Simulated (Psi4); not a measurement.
# NO2 (SMILES [O]N=O) at UDSD-PBEP86/cc-pVTZ (density fitting for correlation)

What is the energy change on altering one bond length of NO2 at UDSD-PBEP86/cc-pVTZ (density fitting for correlation)? 

Program for the calculation: Psi4 1.11.

2 further runs of the same task are left out: 1 that didn't finish, 1 set aside as unsound or not needed.

**Experimental background.**

Nitrogen dioxide is a bent molecule. In the gas phase, a compiled structure gives an N–O bond length of 1.188 ± 0.005 Å and an O–N–O angle of 134.10 ± 0.25° [4].

Its compiled enthalpy of formation from the elements, for the ideal gas at 0 K, is 8.59 ± 0.2 kcal/mol [1]. At 298 K, reference works give 34.23 ± 0.5 kJ/mol [2] and 7.93 kcal/mol [3]. The second of these is about 33 kJ/mol, so the two differ by roughly 1 kJ/mol, more than the uncertainty attached to the first. The molar heat capacity of the gas at constant volume is listed as 6.9 cal/(mol K) at room temperature [8].

The first adiabatic ionisation energy is 9.586 ± 0.002 eV [6] and the electron affinity 2.273 eV [7], both compiled values. The gas-phase proton affinity is tabulated as 591.0 kJ/mol [5]. For the oxygen 1s level, a compilation of gas-phase photoelectron data gives a binding energy of 541.3 eV [11].

The permanent electric dipole moment is listed as 0.316 × 10⁻¹⁸ esu cm, and the mean polarisability volume as 30.2 × 10⁻²⁵ cm³ [9].

In the near infrared, the ν₁+3ν₃ combination band of the main isotopologue, ¹⁶O¹⁴N¹⁶O, is centred at 5984.7 cm⁻¹, a value quoted from earlier work [10]. The same band of ¹⁸O¹⁴N¹⁸O was first observed at 5854 cm⁻¹, with a Fourier-transform spectrometer coupled to an optical cavity that lengthens the absorption path [10]. That measurement was made at room temperature on a gas mixture at a total pressure of 8.2 mbar, prepared by oxygen exchange between NO₂ and H₂¹⁸O [10]. Replacing both oxygen atoms thus lowers the band centre by about 131 cm⁻¹. Because of anharmonicity, both centres lie below the corresponding sums of harmonic wavenumbers.

Sources

[1] a printed reference work, on enthalpies of formation of small gas molecules
[2] a printed reference work, on thermodynamic properties of minerals and nitrogen compounds
[3] a printed reference work, on thermochemical properties of nickel, niobium and nitrogen compounds
[4] a printed reference work, on bond lengths and angles of inorganic molecules
[5] a printed reference work, on gas-phase proton affinities and ionisation energies
[6] a printed reference work, on ionisation energies of gas-phase atoms and small molecules
[7] a printed reference work, on electron affinities and ionization of atoms and molecules
[8] a printed reference work, on kinetic theory and specific heats of gases
[9] a printed reference work, on physical properties of adsorbate gases and vapors
[10] "Experimental observation of the ν1+3ν3 combination bands of 16O14N18O and 18O14N18O in the near infrared spectral region" (2024, doi:10.1016/j.heliyon.2024.e24853)
[11] a printed reference work, on core-level binding energies from photoelectron spectroscopy

The runs below aren't set against these values.

### 1 Starting point

NO2: 3 atoms, total charge 0, spin state doublet. SMILES: `[O]N=O`. Geometry: relaxed at PBE0-D4/def2-TZVP.

Bond lengths: O1–N2 1.183 Å, N2–O3 1.183 Å. Angles: O1–N2–O3 134.8°.

### 2 A single-point energy at UDSD-PBEP86/cc-pVTZ (density fitting for correlation)

File no2.inp:

```
memory 2200 mb

molecule {
  0 2
  O
  N 1 R2
  O 2 R3 1 A3

  R2 = 1.182713
  R3 = 1.182717
  A3 = 134.7938
  units angstrom
  symmetry c1
}

set reference uks
set puream true
set e_convergence 1e-09
set d_convergence 1e-08
set scf_type pk
set dft_radial_points 99
set dft_spherical_points 590
set num_frozen_docc 3
set maxiter 100

result, w = energy('dsd-pbep86/cc-pVTZ', return_wfn=True)
```

Run with:

```console
$ psi4 -i no2.inp -o no2.out -n 1
```

no2.out:

```text
[...]
  Running in c1 symmetry.
[...]
  Nuclear repulsion =   65.620561215286727
[...]
  Multiplicity = 2
[...]
  Nalpha       = 12
  Nbeta        = 11
[...]
    Number of basis functions: 90
[...]
   @UKS iter   1:  -204.42091310811938   -3.45587e-01   5.48131e-03 DIIS/ADIIS
[...]
   @UKS iter  15:  -204.50422086137917   -2.04636e-12   3.24393e-09 DIIS
[...]
   @S^2 Observed:                7.623059991E-01
[...]
    Orbital Energies [Eh]
    ---------------------
    Alpha Occupied:
       1A    -20.181116     2A    -20.181079     3A    -15.415923
       4A     -1.558404     5A     -1.387589     6A     -0.870922
       7A     -0.756399     8A     -0.732194     9A     -0.710329
      10A     -0.527918    11A     -0.482542    12A     -0.425356
    Alpha Virtual:
      13A      0.020360    14A      0.314633    15A      0.379456
      16A      0.488384    17A      0.503938    18A      0.514723
      19A      0.602721    20A      0.660106    21A      0.708044
      22A      0.726779    23A      0.731374    24A      0.770389
      25A      0.774455    26A      1.040248    27A      1.040513
[...]
  @UKS Final Energy:  -204.50422086137917
   => Energetics <=
    Nuclear Repulsion Energy =             65.6205612152867275
    One-Electron Energy =                -409.7507726778930532
    Two-Electron Energy =                 146.4387320437996323
    DFT Exchange-Correlation Energy =      -6.8127414425724879
    Empirical Dispersion Energy =           0.0000000000000000
    VV10 Nonlocal Energy =                  0.0000000000000000
    Total Energy =                       -204.5042208613791672
[...]
 Multipole Moments:
 ------------------------------------------------------------------------------------
     Multipole            Electronic (a.u.)      Nuclear  (a.u.)        Total (a.u.)
 ------------------------------------------------------------------------------------
 L = 1.  Multiply by 2.5417464519 to convert [e a0] to [Debye]
 Dipole X            :         -0.1991943            0.0020756           -0.1971187
 Dipole Y            :         -0.0829185            0.0008641           -0.0820543
 Dipole Z            :          0.0000000            0.0000000            0.0000000
 Magnitude           :                                                    0.2135151
[...]
```

Wall time 15 s (1 thread of Intel Xeon Platinum 8259CL at 2.50GHz (Skylake/Cascade Lake), shared host); peak memory 0.75 GiB.

### 3 The distorted shape at the same level

File no2.json:

```json
{
 "schema_name": "qcschema_input",
 "schema_version": 1,
 "molecule": {
  "schema_name": "qcschema_molecule",
  "schema_version": 2,
  "symbols": ["O", "N", "O"],
  "geometry": [0.21433463, -2.66882808, -0.16387705, -0.68371992, -0.64100077, -0.44074082, 0.10523885, 2.06225812, 0.27452051],
  "molecular_charge": 0,
  "molecular_multiplicity": 2,
  "fix_symmetry": "c1"
 },
 "driver": "energy",
 "model": {
  "method": "dsd-pbep86",
  "basis": "cc-pVTZ"
 },
 "keywords": {
  "reference": "uks",
  "puream": true,
  "e_convergence": 1e-09,
  "d_convergence": 1e-08,
  "scf_type": "pk",
  "dft_radial_points": 99,
  "dft_spherical_points": 590,
  "num_frozen_docc": 3,
  "maxiter": 100
 }
}
```

Run with:

```console
$ psi4 --qcschema no2.json -n 1 --memory 2200MB
```

stdout:

```text
[...]
  Running in c1 symmetry.
[...]
  Nuclear repulsion =   57.796282827446461
[...]
  Multiplicity = 2
[...]
  Nalpha       = 12
  Nbeta        = 11
[...]
    Number of basis functions: 90
[...]
   @UKS iter   1:  -204.23148945074504   -8.25457e-01   7.08148e-03 ADIIS/DIIS
[...]
   @UKS iter  31:  -204.42946540177599   -3.19460e-11   7.31960e-09 DIIS
[...]
   @S^2 Observed:                8.109070761E-01
[...]
    Orbital Energies [Eh]
    ---------------------
    Alpha Occupied:
       1A    -20.228996     2A    -20.175610     3A    -15.403895
       4A     -1.508724     5A     -1.256526     6A     -0.894999
       7A     -0.707275     8A     -0.700457     9A     -0.649239
      10A     -0.540593    11A     -0.488823    12A     -0.426191
    Alpha Virtual:
      13A     -0.024222    14A      0.098753    15A      0.339041
      16A      0.507708    17A      0.520052    18A      0.548041
      19A      0.588281    20A      0.655229    21A      0.675745
      22A      0.709912    23A      0.732088    24A      0.769410
      25A      0.780198    26A      1.033676    27A      1.043187
[...]
  @UKS Final Energy:  -204.42946540177599
   => Energetics <=
    Nuclear Repulsion Energy =             57.7962828274464613
    One-Electron Energy =                -394.4863688012609941
    Two-Electron Energy =                 139.0182216351892635
    DFT Exchange-Correlation Energy =      -6.7576010631507231
    Empirical Dispersion Energy =           0.0000000000000000
    VV10 Nonlocal Energy =                  0.0000000000000000
    Total Energy =                       -204.4294654017759854
[...]
 Multipole Moments:
 ------------------------------------------------------------------------------------
     Multipole            Electronic (a.u.)      Nuclear  (a.u.)        Total (a.u.)
 ------------------------------------------------------------------------------------
 L = 1.  Multiply by 2.5417464519 to convert [e a0] to [Debye]
 Dipole X            :         -0.0511706            0.0025599           -0.0486106
 Dipole Y            :         -0.3944177            0.0008877           -0.3935300
 Dipole Z            :         -0.0000000           -0.0000000           -0.0000000
 Magnitude           :                                                    0.3965209
[...]
```

The result, in JSON:

```text
{
 "driver": "energy",
 "model": {
  "method": "dsd-pbep86",
  "basis": "cc-pVTZ"
 },
 "success": true,
 "return_result": -204.78243913579036,
 "properties": {
  "calcinfo_nbasis": 90,
  "calcinfo_nmo": 90,
  "calcinfo_nalpha": 12,
  "calcinfo_nbeta": 11,
  "calcinfo_natom": 3,
  "nuclear_repulsion_energy": 57.79628282744646,
  "return_energy": -204.78243913579036,
  "scf_one_electron_energy": -394.486368801261,
  "scf_two_electron_energy": 139.01822163518926,
  "scf_xc_energy": -6.757601063150723,
  "scf_dipole_moment": [-0.04861062568904498, -0.3935299704468208, -5.240749950494476e-15],
  "scf_total_energy": -204.42946540177599,
  "scf_iterations": 31
 }
}
```

Wall time 24 s (1 thread of Intel Xeon Platinum 8259CL at 2.50GHz (Skylake/Cascade Lake), shared host); peak memory 0.74 GiB.

### 4 What came out

At UDSD-PBEP86/cc-pVTZ (density fitting for correlation), 3 core orbitals frozen:

```
                                                                 quantity          value
                                                first shape: total energy  -204.85674 Eh
    first shape: HOMO energy (SCF part's orbitals) (highest over α and β)      -11.57 eV
     first shape: LUMO energy (SCF part's orbitals) (lowest over α and β)       -0.70 eV
                                                        first shape: ⟨S²⟩          0.762
                                            distorted shape: total energy  -204.78244 Eh
distorted shape: HOMO energy (SCF part's orbitals) (highest over α and β)      -11.29 eV
 distorted shape: LUMO energy (SCF part's orbitals) (lowest over α and β)       -0.75 eV
                                                    distorted shape: ⟨S²⟩          0.811
        energy change with the N2–O3 bond stretched from 1.183 to 1.538 Å       2.022 eV
```

**Reading.** With the N2–O3 bond stretched from 1.183 to 1.538 Å the energy rises by 2.02 eV (195 kJ/mol). The first shape isn't relaxed at this level, so the change isn't measured from a minimum.
